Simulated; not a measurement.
# CdS: response to strain, displacements and fields

The task, for CdS: relax to small forces and stress, get the zone-centre modes, read the electric field gradients at the nuclei and get the elastic tensor.

Program: an electronic-structure code. Level of theory: DFT PBE, scalar-relativistic, plane waves, PAW. These are calculated values, not measurements.

1 further run of the same task is left out (set aside as unsound or not needed).

**Measured values to compare with.**

A printed reference work, data compilation reports, for a bulk crystal of CdS at 300 K: lattice constant a 4.1354 ± 0.0008 Å; lattice constant c 6.712 ± 0.0007 Å.

The results are compared with them further down.

## Step 1: The starting structure

Symmetry: P6_3mc, No. 186, hexagonal system. The conventional cell has a = 4.197 Å, b = 4.197 Å, c = 6.828 Å, α = 90.00°, β = 90.00°, γ = 120.00°. Around Cd (site symmetry 3m) lie 4 S at 2.57 Å. Around S (site symmetry 3m) lie 4 Cd at 2.57 Å.

As a file:

```cif
data_structure
_symmetry_space_group_name_H-M 'P6_3mc'
_symmetry_Int_Tables_number 186
_cell_length_a 4.1970
_cell_length_b 4.1970
_cell_length_c 6.8279
_cell_angle_alpha 90.000
_cell_angle_beta 90.000
_cell_angle_gamma 120.000
_cell_volume 104.16
loop_
_atom_site_label
_atom_site_type_symbol
_atom_site_symmetry_multiplicity
_atom_site_Wyckoff_symbol
_atom_site_fract_x
_atom_site_fract_y
_atom_site_fract_z
_atom_site_occupancy
Cd1 Cd 2 b 0.33333 0.66667 0.99920 1
S1 S 2 b 0.33333 0.66667 0.37580 1
```

This cell was relaxed beforehand with the same method: volume 26.04 Å³/atom, gap on the mesh 1.11 eV.

## Step 2: Tight relaxation for the response runs

Response functions are second derivatives at a minimum, so forces and stress are first brought close to zero on the mesh and occupations that the response runs use.

Input file input.yaml:

```yaml
crystal:
  lattice:
    - [4.1969590831, 0.0, 0.0]
    - [-2.0984795415, 3.6346731846, 0.0]
    - [0.0, 0.0, 6.8279107253]
  atoms:
    - { symbol: Cd, position: [0.3333333333, 0.6666666667, -0.0008015527] }
    - { symbol: Cd, position: [0.6666666667, 0.3333333333, 0.4991984473] }
    - { symbol: S, position: [0.3333333333, 0.6666666667, 0.3758015527] }
    - { symbol: S, position: [0.6666666667, 0.3333333333, 0.8758015527] }
basis:
  ecutwfc: 420
kpoints:
  mp_grid: { grid: [6, 6, 4] }
hamiltonian:
  xc: pbe
scf:
  occupations: { method: fixed }
output:
  forces: true
  stress: true
  eigenvalues: true
relax:
  adjacent_minimum: "off"
  f_tol: 0.001
  max_steps: 60
  cell: { stress_tol: 0.01 }
```

Started as:

```
dft run input.yaml --threads 1 --pin off --max-ram 3072MiB --backend cpu --events-out ev --progress --plain --runs-dir out
```

What it wrote, shortened:

```text
Warning: RAYON_NUM_THREADS=1 ignored (pool sized by the plan → 1); use --threads N
[...]
Pseudopotentials: kind: paw
Pseudopotential: Cd, paw, valence charge 20, recommended cutoff 420 eV (normal), Cd.paw
Pseudopotential: S, paw, valence charge 6, recommended cutoff 420 eV (normal), S.paw
Functional definition: PBE
[...]
Crystal: 4 atoms, lattice volume = 104.157 Å³
Basis set: ecut = 420 eV, 1985 PW (Γ), exchange–correlation on 60×60×96 points (8 copies of the dense FFT grid, shifted against one another)
Bands: 32, of which v1, the nominal top of the filled ones, is band 26 counted from 1 (25 counted from 0)
Symmetry: 12 space group operations
Space group: P63mc (ITA 186), of the structure as read, at distance tolerance 4.7e-5 Å
k-points: 21 of 144 (time reversal used)
[...]
SCF iter   1: F=—  HF=-18315.658630 eV  |F-HF|=—  |Δ(HF+E_count)|=         —  Δρ=5.79e-4  dr2=5.05e-4  ethr=1.77e-3  ⟨swp⟩=4.9  Hψ=2274  notcnv=0  defer=82
[...]
relax step   1: F+E_penalty+E_count = -18315.66021852 eV  Δ(F+E_penalty+E_count) = +0.000e0 eV  max|allowed force component| = 2.237e-4 eV/Å  Δτ_max = 0.0000 Å  P = -0.004 GPa  Ω = 104.157 Å³  (6 SCF iters, dr2 threshold 1.00e-7 eV, accepted)
[...]
relax step   2: F+E_penalty+E_count = -18315.66021853 eV  Δ(F+E_penalty+E_count) = -1.156e-8 eV  max|allowed force component| = 2.179e-4 eV/Å  Δτ_max = 0.0000 Å  P = -0.004 GPa  Ω = 104.157 Å³  stress off target by 3.96e-3 GPa  SCF on the basis re-selected at this cell (its energy is not [...]
SCF converged after 6 iterations
Free energy (F): -18315.660219 eV
[...]
E sigma→0 (E₀):  -18315.660219 eV
Fermi energy:    6.243933 eV
[...]
--- Forces (eV/Å), atoms counted from 1 ---
  atom   1  Cd    -0.00000000    -0.00000000    -0.00021756
  atom   2  Cd     0.00000000     0.00000000    -0.00021756
  atom   3  S     -0.00000000     0.00000000     0.00021819
  atom   4  S      0.00000000     0.00000000     0.00021819
[...]
--- Stress (GPa, compression-positive) ---
       -0.003962      -0.000000       0.000000
       -0.000000      -0.003962      -0.000000
       -0.000000      -0.000000      -0.003620
  P = ⅓ Tr σ = -0.0038 GPa (-0.038 kbar)
--- Band table (eV; the first three rows and the last of 21) ---
[...]
--- Relaxed structure (1 steps of the walk, 1 accepted, 1 SCFs on fresh bases) ---
  F+E_penalty+E_count = -18315.66021853 eV   max|allowed force component| = 2.179e-4 eV/Å   (the final SCF, on the basis selected at the relaxed cell)
  cell:  # Å, volume = 104.1569 Å³
    - [4.196959083095124, -2.8867538869016048e-11, 0.0]
    - [-2.098479541522562, 3.634673184618656, 0.0]
    - [0.0, 0.0, 6.8279107253]
  atoms:
    - { symbol: Cd, position: [0.3333333333333333, 0.6666666666666666, -0.0008015527] }
    - { symbol: Cd, position: [0.6666666666666665, 0.3333333333333333, 0.4991984473] }
    - { symbol: S, position: [0.3333333333333333, 0.6666666666666666, 0.3758015527] }
    - { symbol: S, position: [0.6666666666666665, 0.3333333333333333, 0.8758015527] }
```

Run time: 17 s. Hardware: 1 thread of Intel Xeon Platinum 8259CL at 2.50GHz (Skylake/Cascade Lake), shared host; peak memory 0.42 GiB.

Step by step:

```
step  E - E(step 1) (eV/cell)  largest force component (eV/Å)  pressure (GPa)  volume (Å³)
   1                   0.0000                          0.0002            0.00       104.16
   2                   0.0000                          0.0002            0.00       104.16
```

Step 1 is the start. Step 2 repeats the geometry before it on a plane-wave basis chosen anew for that cell, so its energy need not be comparable with the rows above.

|  | before | after | change |
| --- | --- | --- | --- |
| a (Å) | 4.197 | 4.197 | 0.0 % |
| b (Å) | 4.197 | 4.197 | 0.0 % |
| c (Å) | 6.828 | 6.828 | 0.0 % |
| volume (Å³/atom) | 26.04 | 26.04 | 0.0 % |
| shortest distance (Å) | 2.565 | 2.565 | 0.0 % |
| space group (0.01 Å) | P6_3mc | P6_3mc | same |

Forces and stress were held to the start's 12 operations: a distortion of lower symmetry was not tested.

## Step 3: Linear response at Γ

Edit input.yaml of step 2 so:

```diff
@@ -19,9 +19,8 @@
 output:
-  forces: true
-  stress: true
   eigenvalues: true
-relax:
-  adjacent_minimum: "off"
-  f_tol: 0.001
-  max_steps: 60
-  cell: { stress_tol: 0.01 }
+phonons:
+  method: dfpt
+  dielectric: true
+  rigid_motions: translations
+  raman: true
+  eigenvectors: true
```

Started as:

```
dft run input.yaml --threads 1 --pin off --max-ram 3072MiB --backend cpu --events-out ev --progress --plain --runs-dir out
```

What it wrote:

```text
Warning: RAYON_NUM_THREADS=1 ignored (pool sized by the plan → 1); use --threads N
Engine: dft, x86_64-unknown-linux-gnu
[... 4 set-up lines as earlier in the session ...]
  parameter kappa = 0.804
  parameter beta = 0.06672455060314922
  exchange = pbe_x(kappa = kappa, mu = beta*pi^2/3)
  correlation = pbe_c(beta = beta)
Crystal: 4 atoms, lattice volume = 104.157 Å³
Basis set: ecut = 420 eV, 1985 PW (Γ), exchange–correlation on 60×60×96 points (8 copies of the dense FFT grid, shifted against one another)
Bands: 32, of which v1, the nominal top of the filled ones, is band 26 counted from 1 (25 counted from 0)
[... 1 set-up line as earlier in the session ...]
k-points: 47 of 144 (irreducible under 2 space group operations, time reversal used)
Non-local potential: Cd, projectors of the file, l = 0: 3, l = 1: 2, l = 2: 2, l = 3: 1
Non-local potential: S, projectors of the file, l = 0: 2, l = 1: 2, l = 2: 2
PAW form: soft (Blöchl's): semilocal exchange-correlation on the pseudo side does not see the compensation charge
PAW one-centre angular grid: Cd, 590 points (default); XC on 64 Gauss nodes
PAW one-centre angular grid: S, 110 points (default); XC on 64 Gauss nodes
Initial density: superposition of atomic densities (neutral atoms: chi_scale 0, normalization atom), corrected by the library's trained network
Initial wavefunctions: pseudopotential atomic-orbital guess
Functional: x = pbe(κ = 0.804, μ = 0.2195149727645171), c = pbe(β = 0.06672455060314922)
SCF iter   1: F=—  HF=-18315.658662 eV  |F-HF|=—  |Δ(HF+E_count)|=         —  Δρ=5.80e-4  dr2=5.08e-4  ethr=1.77e-3  ⟨swp⟩=4.9  Hψ=5088  notcnv=0  defer=186
preconditioner: auto → Resta (q_TF=auto, 2.430 Å⁻¹)  ε∞=4.6  [insulator: Δε(μ)=1.104 eV  Ē_g=11.481 eV  n_scr=22 (ndim 8)  ℏωp=21.8 eV  f_vac=0.143  ε∞_Penn≈4.6]
SCF iter   2: F=—  HF=-18315.660127 eV  |F-HF|=—  |Δ(HF+E_count)|=   1.46e-3  Δρ=3.15e-4  dr2=1.34e-4  ethr=9.77e-7  ⟨swp⟩=2.9  Hψ=3483  notcnv=0  defer=187
SCF iter   3: F=—  HF=-18315.660190 eV  |F-HF|=—  |Δ(HF+E_count)|=   6.31e-5  Δρ=1.06e-4  dr2=8.50e-6  ethr=2.57e-7  ⟨swp⟩=2.0  Hψ=2272  notcnv=0  defer=186
SCF iter   4: F=—  HF=-18315.660211 eV  |F-HF|=—  |Δ(HF+E_count)|=   2.14e-5  Δρ=4.82e-5  dr2=2.23e-6  ethr=1.64e-8  ⟨swp⟩=2.1  Hψ=2062  notcnv=0  defer=89
SCF iter   5: F=—  HF=-18315.660218 eV  |F-HF|=—  |Δ(HF+E_count)|=   6.80e-6  Δρ=1.12e-5  dr2=1.94e-7  ethr=4.29e-9  ⟨swp⟩=2.0  Hψ=2266  notcnv=0  defer=84
SCF iter   6: F=—  HF=-18315.660218 eV  |F-HF|=—  |Δ(HF+E_count)|=   1.99e-7  Δρ=3.90e-6  dr2=2.50e-8  ethr=3.73e-10  ⟨swp⟩=2.0  Hψ=2266  notcnv=0  defer=84
SCF iter   7: F=—  HF=-18315.660219 eV  |F-HF|=—  |Δ(HF+E_count)|=   3.76e-8  Δρ=7.30e-7  dr2=5.69e-10  ethr=4.81e-11  ⟨swp⟩=2.0  Hψ=2261  notcnv=0  defer=84
SCF iter   8: F=-18315.660219 eV  HF=-18315.660219 eV  |F-HF|=8.73e-11  |Δ(HF+E_count)|=   1.54e-9  Δρ=1.46e-7  dr2=3.11e-11  ethr=1.00e-12  ⟨swp⟩=11.0  Hψ=8970  notcnv=0
SCF 1 converged in 8 iterations: F = -18315.660219 eV  dr2 = 3.11e-11
DFPT response loops at Γ: preconditioner auto → Resta (q_TF=auto, 2.430 Å⁻¹)  ε∞=7.3 (no band partly filled); β = 1.00, the filter's whole step (`scf.mixing.beta` (0.50) is not read by the response loops at its default; to damp them type it under 1.00, their step now; it binds the ground state too); Broyden in place of MSR1
── the response to a field inside a basis, on 10×10×6 k-points: an SCF that follows is theirs, and a resumed run solves both again ──
Bands: 27, of which v1, the nominal top of the filled ones, is band 26 counted from 1 (25 counted from 0)
k-points: 90
Initial density: handed on by an earlier stage of this run
Initial wavefunctions: pseudopotential atomic-orbital guess (no wavefunctions were taken with the density)
Eigensolver: Dense (90 Hₖ)
SCF iter   1: F=—  HF=-18315.647825 eV  |F-HF|=—  |Δ(HF+E_count)|=         —  Δρ=2.90e-4  dr2=1.92e-5  ethr=1.00e-1
preconditioner: auto → Resta (q_TF=auto, 2.430 Å⁻¹)  ε∞=6.4  [insulator: Δε(μ)=1.157 eV  Ē_g=9.407 eV  n_scr=22 (ndim 8)  ℏωp=21.8 eV  f_vac=0.140  ε∞_Penn≈6.4]
SCF iter   2: F=—  HF=-18315.647834 eV  |F-HF|=—  |Δ(HF+E_count)|=   9.08e-6  Δρ=1.50e-4  dr2=6.31e-6  ethr=3.69e-8
SCF iter   3: F=—  HF=-18315.647839 eV  |F-HF|=—  |Δ(HF+E_count)|=   5.03e-6  Δρ=3.05e-5  dr2=3.87e-7  ethr=1.21e-8
SCF iter   4: F=—  HF=-18315.647840 eV  |F-HF|=—  |Δ(HF+E_count)|=   1.64e-7  Δρ=5.97e-6  dr2=6.04e-8  ethr=7.44e-10
SCF iter   5: F=—  HF=-18315.647840 eV  |F-HF|=—  |Δ(HF+E_count)|=   5.81e-8  Δρ=1.85e-6  dr2=6.42e-9  ethr=1.16e-10
SCF iter   6: F=—  HF=-18315.647840 eV  |F-HF|=—  |Δ(HF+E_count)|=   1.05e-8  Δρ=6.26e-7  dr2=4.28e-10  ethr=1.23e-11
SCF iter   7: F=-18315.647840 eV  HF=-18315.647840 eV  |F-HF|=5.82e-11  |Δ(HF+E_count)|=  8.44e-10  Δρ=1.24e-7  dr2=2.60e-11  ethr=1.00e-12
SCF 1 converged in 7 iterations: F = -18315.647840 eV  dr2 = 2.60e-11
DFPT response loops at Γ: preconditioner auto → Resta (q_TF=auto, 2.430 Å⁻¹)  ε∞=7.2 (no band partly filled); β = 1.00, the filter's whole step (`scf.mixing.beta` (0.50) is not read by the response loops at its default; to damp them type it under 1.00, their step now; it binds the ground state too); Broyden in place of MSR1
DFPT response loops at Γ: mixed as the last ones told, above
```

Run time: 29 min. Hardware: 1 thread of Intel Xeon Platinum 8259CL at 2.50GHz (Skylake/Cascade Lake), shared host.

It was stopped at the time limit.

## Step 4: Electric field gradients at the nuclei

Edit input.yaml of step 3 so:

```diff
@@ -19,8 +19,12 @@
 output:
+  forces: true
+  stress: true
   eigenvalues: true
-phonons:
-  method: dfpt
-  dielectric: true
-  rigid_motions: translations
-  raman: true
-  eigenvectors: true
+  efg: {}
+  polarization: {}
+checkpoint:
+  read: start.run
+  write: ck
+  compress: false
+  write_wavefunctions: false
+  write_every: 100000
```

Started as:

```
dft run input.yaml --threads 1 --pin off --max-ram 3072MiB --backend cpu --events-out ev --progress --plain --runs-dir out
```

What it wrote:

```text
Warning: RAYON_NUM_THREADS=1 ignored (pool sized by the plan → 1); use --threads N
Cd: output.efg is read without spin–orbit coupling, which moves field gradients at and beside such atoms by some per cent and up to a factor of two; PAW files take it under magnetization.noncollinear and magnetization.spin_orbit
[... 9 set-up lines as earlier in the session ...]
Crystal: 4 atoms, lattice volume = 104.157 Å³
Basis set: ecut = 420 eV, 1985 PW (Γ), exchange–correlation on 60×60×96 points (8 copies of the dense FFT grid, shifted against one another)
Bands: 32, of which v1, the nominal top of the filled ones, is band 26 counted from 1 (25 counted from 0)
[... 2 set-up lines as earlier in the session ...]
k-points: 21 of 144 (time reversal used)
[... 5 set-up lines as earlier in the session ...]
Initial density: read from a saved state, or passed on in memory by an earlier SCF of this step, an earlier step, the calling program or the single point that the run made first
Stability of the state it starts from, as read at its close in the unpolarized treatment: not read negative (Ritz values of 1 − χ₀K, real part plus size of imaginary part, from 0.93 to 1.5, by its mixing steps under the symmetry group of the SCF that read it)
[... 2 set-up lines as earlier in the session ...]
iter 1 solved again at ethr=9.40e-8 eV; its pass at ethr=3.10e-3 eV (dr2=4.89e-5 eV) is discarded
SCF iter   1: F=—  HF=-18315.660219 eV  |F-HF|=—  |Δ(HF+E_count)|=         —  Δρ=4.44e-7  dr2=1.56e-10  ethr=9.40e-8  ⟨swp⟩=3.0  Hψ=3996  notcnv=0  defer=83
eigensolver tolerance schedule: the retry pair's looser diagonalisation over-reported the residual by 314092.37 of it (diagonalisation noise at an unbounded share of the residual, at the tolerance the schedule requests for it); recorded, not acted on — ethr = c·dr2/N_el stays at c = 1.0e-1
preconditioner: auto → Resta (q_TF=auto, 2.430 Å⁻¹)  ε∞=4.6  [insulator: Δε(μ)=1.112 eV  Ē_g=11.475 eV  n_scr=22 (ndim 8)  ℏωp=21.8 eV  f_vac=0.140  ε∞_Penn≈4.6]
SCF iter   2: F=-18315.660219 eV  HF=-18315.660219 eV  |F-HF|=3.64e-11  |Δ(HF+E_count)|=   3.23e-8  Δρ=2.63e-7  dr2=6.27e-11  ethr=1.00e-12  ⟨swp⟩=9.0  Hψ=3184  notcnv=0
SCF 1 converged in 2 iterations: F = -18315.660219 eV  dr2 = 6.27e-11
NSCF: frozen V_eff on 24 k-points
SCF converged after 2 iterations
Free energy (F): -18315.660219 eV
Harris-Foulkes:  -18315.660219 eV  (|F-HF|=3.64e-11)
Internal energy: -18315.660219 eV  (E = F + TS)
E sigma→0 (E₀):  -18315.660219 eV
Fermi energy:    6.243937 eV
--- Per-component energies (eV) ---
  E_band       = -1041.604275
  E_kinetic    = 1221.731219
  E_local      = -8177.823897  (includes V_loc(G=0)·N_el)
  E_nonlocal   = 124.440180
  E_hartree    = 3749.050784
  E_xc         = -546.797108
  E_vxc        = -616.863859  (∫ρ·V_xc dr)
  E_paw        = -9367.868539  (= ΣΔE_a)
  E_vpaw       = -1091.189855  (= ΣTr[D̂ρ^β])
  E_aug_tail   = 0.000030  (compensation charges beyond the density's cutoff)
  E_ewald      = -5318.392888
  E_smearing   = -0.000000  (= −TS)
  E_closure    = -0.000000  (closes the sum)
  Σ components = -18315.660219   (vs F -18315.660219, Δ=0.00e0)
--- Forces (eV/Å), atoms counted from 1 ---
  atom   1  Cd    -0.00000000    -0.00000000    -0.00021761
  atom   2  Cd     0.00000000     0.00000000    -0.00021761
  atom   3  S     -0.00000000     0.00000000     0.00021813
  atom   4  S      0.00000000     0.00000000     0.00021813
  max |Σ_I F_I| component: 1.04e-6 eV/Å
--- Stress (GPa, compression-positive) ---
       -0.003966       0.000000       0.000000
        0.000000      -0.003966      -0.000000
       -0.000000      -0.000000      -0.003623
  P = ⅓ Tr σ = -0.0039 GPa (-0.039 kbar)
--- PAW observables at the nuclei: V_zz in 10²¹ V/m², potentials from the cell's mean, atoms counted from 1 ---
  atom   1  Cd V_zz =    +0.294795   η = 0.0000   by run symmetry: allowed
            electrostatic potential = -7703.510800 V   contact ρ = none
  atom   2  Cd V_zz =    +0.294795   η = 0.0000   by run symmetry: allowed
            electrostatic potential = -7703.510800 V   contact ρ = none
  atom   3  S  V_zz =    +0.022538   η = 0.0000   by run symmetry: allowed
            electrostatic potential = -1632.990693 V   contact ρ = none
  atom   4  S  V_zz =    +0.022538   η = 0.0000   by run symmetry: allowed
            electrostatic potential = -1632.990693 V   contact ρ = none
--- Band table (eV; the first three rows and the last of 21) ---
  k-point 0: bands = ["-94.9689", "-94.9688", "-56.0409", "-56.0407", "-56.0407", "-56.0406", "-56.0406", "-56.0405", "-5.8396", "-5.4501", "-1.2988", "-1.2932", "-1.2932", "-1.2186", "-1.2186", "-0.9284", "-0.9284", "-0.8487", "-0.8487", "-0.5404", "2.1494", "5.5508", "5.5508", "6.2058", "6.2439", "6.2439", "7.3555", "8.9777", "12.7110", "12.7110", "13.0042", "13.7643"]
  k-point 1: bands = ["-94.9689", "-94.9689", "-56.0409", "-56.0407", "-56.0407", "-56.0406", "-56.0406", "-56.0405", "-5.7812", "-5.5050", "-1.2851", "-1.2851", "-1.2537", "-1.2324", "-1.2324", "-0.9143", "-0.9143", "-0.8579", "-0.8579", "-0.7650", "2.6956", "5.2373", "5.6469", "5.6469", "6.1365", "6.1365", "8.2323", "9.0446", "12.5238", "12.7799", "12.7799", "13.1920"]
  k-point 2: bands = ["-94.9689", "-94.9689", "-56.0407", "-56.0407", "-56.0407", "-56.0407", "-56.0407", "-56.0407", "-5.6414", "-5.6414", "-1.2616", "-1.2616", "-1.2616", "-1.2616", "-1.0838", "-1.0838", "-0.8836", "-0.8836", "-0.8836", "-0.8836", "3.8861", "3.8861", "5.8860", "5.8860", "5.8860", "5.8860", "8.9980", "8.9980", "12.3577", "12.3577", "13.0492", "13.0492"]
  k-point 20: bands = ["-94.9688", "-94.9688", "-56.0410", "-56.0410", "-56.0409", "-56.0409", "-56.0406", "-56.0406", "-5.3597", "-5.3597", "-1.1291", "-1.1291", "-1.1155", "-1.1155", "-0.9199", "-0.9199", "-0.9131", "-0.9131", "-0.4040", "-0.4040", "2.4480", "2.4480", "4.0060", "4.0060", "5.2187", "5.2187", "10.5474", "10.5474", "12.3457", "12.3457", "12.6177", "12.6177"]
--- Formal polarisation (Berry phase): one branch of a lattice of values; only differences between neighbouring runs are physical ---
  axis  mesh            electronic          ionic      p = total  spread (rad)  least overlap  resolved gap  δp at fixed H ≤   (phases in cycles; p mod 2; gap in eV; gap and δp judge the states as solved, not the mesh's step, its correction or the SCF's stop)
  b1    6×6×4           0.00000000    26.00000000    26.00000000      0.000000         0.8289        1.1116           7.0e-6
  b2    6×6×4           0.00000000    26.00000000    26.00000000      0.000000         0.8289        1.1116           7.0e-6
  b3    6×6×4          -0.98702698    17.47755652    16.49052955      0.189873         0.8500        1.1116           3.9e-6
  quantum along a1:   0.08058919 e/Å² =   129.118118 µC/cm²
  quantum along a2:   0.08058919 e/Å² =   129.118118 µC/cm²
  quantum along a3:   0.13110821 e/Å² =   210.058513 µC/cm²
  P = (  0.52382974,   0.90729972,   1.08102192) e/Å² = (  839.267769,  1453.654417,  1731.988059) µC/cm²  (mod the quanta)
```

Wall time 24 s (1 thread of Intel Xeon Platinum 8259CL at 2.50GHz (Skylake/Cascade Lake), shared host); peak memory 0.51 GiB.

Field gradients at the distinct sites:

```csv
atom,V_zz (10²¹ V/m²),η
Cd1,0.295,0.00
S3,0.022,0.00
```

The formal polarisation in the log is one branch of a lattice of values; only its changes along a path mean something physical.

(Part 1 of 2 ends here.)
